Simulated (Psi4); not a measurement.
**SF2 (SMILES FSF) at CAM-B3LYP/def2-TZVP (sweep point 3)**

What is the vertical singlet–triplet gap of SF2 at CAM-B3LYP/def2-TZVP (sweep point 3)? Input form: a Python script.

The calculation is run with Psi4 1.11.

**What is known from experiment.**

Sulfur difluoride (SF$_2$), free molecule

Sulfur difluoride is a bent triatomic molecule with a singlet ground state, $\tilde{X}\,^1A_1$ [5]. The data below refer to the gas, except for one set of vibrational frequencies measured in a matrix.

Microwave spectroscopy gives an S–F bond length of $1.5921$ Å and an F–S–F angle of $98.20^\circ$, as compiled in a reference work [2]. A second compilation lists $158.8$ pm and $98^\circ$ [1]. The two lengths differ by about $0.4$ pm, while the angles agree to the nearest degree.

The electric dipole moment is tabulated as $3.50 \times 10^{-30}$ C m [3] and as $1.05$ D [4], which are the same value to the precision quoted.

For the vibrational fundamentals of the ground state, a compilation of gas-phase spectroscopy gives $840$ cm$^{-1}$ for the symmetric stretch $\nu_1$, $357$ cm$^{-1}$ for the bend $\nu_2$ and $809$ cm$^{-1}$ for the antisymmetric stretch $\nu_3$ [7]. Later high-resolution work on the gas places $\nu_3$ a few wavenumbers higher. Compiled values for the matrix-isolated molecule are $825.4$, $357.5$ and $799.2$ cm$^{-1}$ in the same order [6]. The matrix values of the two stretches are thus lower by about $15$ and $10$ cm$^{-1}$, whereas the bend is almost unchanged. Anharmonicity puts the observed stretching fundamentals below the corresponding harmonic frequencies, by roughly $10$ cm$^{-1}$.

Three $5p$ Rydberg states have been observed by mass-selective (3+1) resonance-enhanced multiphoton ionization of $^{32}$SF$_2$, made by a pulsed discharge through SF$_6$ and argon in a molecular beam [5]. Their 0–0 band origins, given as three-photon energies above the vibrationless level of the ground state, are $71837$ cm$^{-1}$ for $\tilde{K}(5p_1)$, $72134$ cm$^{-1}$ for $\tilde{L}(5p_2)$ and $72336$ cm$^{-1}$ for $\tilde{M}(5p_3)$ [5]. These are energies between vibrational levels, and neither vertical excitation energies nor maxima of one-photon absorption. The symmetric S–F stretch, read from the band intervals of each progression, is $915$ cm$^{-1}$ in $\tilde{K}$, $912$ cm$^{-1}$ in $\tilde{L}$ and $926$ cm$^{-1}$ in $\tilde{M}$ [5]. These three frequencies describe the excited states and are to be compared with calculations on those states, not on the ground state.

Sources

[1] a printed reference work, on bonding and geometry of period 3 fluorides
[2] a printed reference work, on gas-phase molecular structures of inorganic molecules
[3] a printed reference work, on dipole and quadrupole moments of gas molecules
[4] a printed reference work, on electric dipole moments of small molecules
[5] "Observation of the 5p Rydberg states of sulfur difluoride radical by resonance-enhanced multiphoton ionization spectroscopy" (2008, arXiv:0808.1200)
[6] a printed reference work, on vibrational frequencies of triatomic metal halide molecules
[7] a printed reference work, on vibrational frequencies of triatomic metal halides

This is context; the session makes no direct comparison.

## (1) The structure to begin with

The species is SF2 (3 atoms), meant as a singlet with charge 0. SMILES: `FSF`. The coordinates come from a GFN2-xTB relaxation.

Bond lengths: F1–S2 1.632 Å, S2–F3 1.632 Å. Angles: F1–S2–F3 97.2°.

## (2) The energy at CAM-B3LYP/def2-TZVP (sweep point 3)

File run.py:

```python
import psi4

psi4.set_memory(1600000000)
psi4.set_num_threads(1)
psi4.core.set_output_file('run.log', False)

m = psi4.geometry("""
F      0.454740     1.131520     0.375070
S     -0.626960     0.131720    -0.328340
F      0.172220    -1.263230    -0.046730
symmetry c1
""")

options = {'basis': 'def2-TZVP', 'puream': True, 'scf_type': 'pk', 'dft_radial_points': 99, 'dft_spherical_points': 590}
psi4.set_options(options)

E, wfn = psi4.energy("cam-b3lyp", return_wfn=True)
print(f'total energy {E:.8f} hartree = {E * 27.211386:.5f} eV')
```

Command:

```console
$ python run.py
```

run.log:

```text
[...]
  Running in c1 symmetry.
[...]
  Nuclear repulsion =  110.880898127985262
[...]
  Multiplicity = 1
[...]
  Nalpha       = 17
  Nbeta        = 17
[...]
    Number of basis functions: 99
[...]
   @RKS iter   1:  -597.84321079214158   -3.27151e-01   4.71431e-03 ADIIS/DIIS
[...]
   @RKS iter   7:  -597.89811235192724   -4.11842e-08   8.59180e-07 DIIS
[...]
    Orbital Energies [Eh]
    ---------------------
    Doubly Occupied:
       1A    -89.079140     2A    -24.800573     3A    -24.800476
       4A     -8.142397     5A     -6.110819     6A     -6.106588
       7A     -6.091718     8A     -1.338397     9A     -1.300093
      10A     -0.823624    11A     -0.633411    12A     -0.595793
      13A     -0.579194    14A     -0.533798    15A     -0.517312
      16A     -0.504571    17A     -0.328309
[...]
  @RKS Final Energy:  -597.89811235192724
   => Energetics <=
    Nuclear Repulsion Energy =            110.8808981279852617
    One-Electron Energy =               -1048.6464607369264286
    Two-Electron Energy =                 375.1062178825062574
    DFT Exchange-Correlation Energy =     -35.2387676254923292
    Empirical Dispersion Energy =           0.0000000000000000
    VV10 Nonlocal Energy =                  0.0000000000000000
    Total Energy =                       -597.8981123519272387
[...]
 Multipole Moments:
 ------------------------------------------------------------------------------------
     Multipole            Electronic (a.u.)      Nuclear  (a.u.)        Total (a.u.)
 ------------------------------------------------------------------------------------
 L = 1.  Multiply by 2.5417464519 to convert [e a0] to [Debye]
 Dipole X            :          0.3574905           -0.9302913           -0.5728008
 Dipole Y            :         -0.0670565            0.1739936            0.1069371
 Dipole Z            :          0.0000000           -0.0000000            0.0000000
 Magnitude           :                                                    0.5826975
[...]
```

On the terminal:

```text
total energy -597.89811235 hartree = -16269.63632 eV
```

It took 5.7 s on 1 thread of Intel Xeon 6975P-C (Granite Rapids), shared host; peak memory 0.87 GiB.

## (3) The triplet

File job.py:

```python
import psi4

psi4.set_memory('1600 MB')
psi4.set_num_threads(1)
psi4.set_output_file('output.dat', False)

geom = psi4.geometry("""
0 3
F      0.454740     1.131520     0.375070
S     -0.626960     0.131720    -0.328340
F      0.172220    -1.263230    -0.046730
symmetry c1
""")

psi4.set_options({
    'basis': 'def2-TZVP',
    'reference': 'uks',
    'puream': True,
    'scf_type': 'pk',
    'dft_radial_points': 99,
    'dft_spherical_points': 590,
    'maxiter': 150,
})

e_tot, wfn = psi4.energy("cam-b3lyp", return_wfn=True)
print('E =', round(e_tot, 9))
```

Command:

```console
$ python job.py
```

output.dat:

```text
[...]
  Running in c1 symmetry.
[...]
  Nuclear repulsion =  110.880898127985262
[...]
  Multiplicity = 3
[...]
  Nalpha       = 18
  Nbeta        = 16
[...]
    Number of basis functions: 99
[...]
   @UKS iter   1:  -597.74388503310320   -2.27825e-01   4.95808e-03 DIIS/ADIIS
[...]
   @UKS iter   9:  -597.81018247439033   -9.01938e-08   6.00145e-07 DIIS
[...]
   @S^2 Observed:                2.006482111E+00
[...]
    Orbital Energies [Eh]
    ---------------------
    Alpha Occupied:
       1A    -89.101103     2A    -24.797752     3A    -24.797638
       4A     -8.160099     5A     -6.125669     6A     -6.122761
       7A     -6.121508     8A     -1.346285     9A     -1.306242
      10A     -0.854818    11A     -0.649973    12A     -0.603841
      13A     -0.601561    14A     -0.546106    15A     -0.526716
      16A     -0.517545    17A     -0.380837    18A     -0.239963
    Alpha Virtual:
      19A     -0.017331    20A      0.269863    21A      0.277576
      22A      0.287370    23A      0.353458    24A      0.354620
      25A      0.366267    26A      0.411119    27A      0.431141
[...]
  @UKS Final Energy:  -597.81018247439033
   => Energetics <=
    Nuclear Repulsion Energy =            110.8808981279852617
    One-Electron Energy =               -1048.4175573683601215
    Two-Electron Energy =                 374.9757882966524676
    DFT Exchange-Correlation Energy =     -35.2493115306679670
    Empirical Dispersion Energy =           0.0000000000000000
    VV10 Nonlocal Energy =                  0.0000000000000000
    Total Energy =                       -597.8101824743903308
[...]
 Multipole Moments:
 ------------------------------------------------------------------------------------
     Multipole            Electronic (a.u.)      Nuclear  (a.u.)        Total (a.u.)
 ------------------------------------------------------------------------------------
 L = 1.  Multiply by 2.5417464519 to convert [e a0] to [Debye]
 Dipole X            :          0.4969220           -0.9302913           -0.4333693
 Dipole Y            :         -0.0933040            0.1739936            0.0806896
 Dipole Z            :          0.0000000           -0.0000000            0.0000000
 Magnitude           :                                                    0.4408171
[...]
```

Standard output:

```text
E = -597.810182474
```

Run time: 9.3 s. Hardware: 1 thread of Intel Xeon 6975P-C (Granite Rapids), shared host; peak memory 0.88 GiB.

## (4) Outcome

At CAM-B3LYP/def2-TZVP (sweep point 3):

| quantity | value |
| --- | --- |
| singlet: total energy | -597.89811 Eh |
| singlet: dipole moment | 1.48 D |
| singlet: HOMO energy | -8.93 eV |
| singlet: LUMO energy | -0.95 eV |
| singlet: HOMO–LUMO gap | 7.98 eV |
| triplet: total energy | -597.81018 Eh |
| triplet: dipole moment | 1.12 D |
| triplet: HOMO energy (highest over α and β) | -6.53 eV |
| triplet: LUMO energy (lowest over α and β) | -3.35 eV |
| triplet: ⟨S²⟩ | 2.006 |
| vertical energy of the triplet above the singlet | 2.393 eV |

At this shape the triplet lies 2.39 eV (55 kcal/mol) above the singlet.
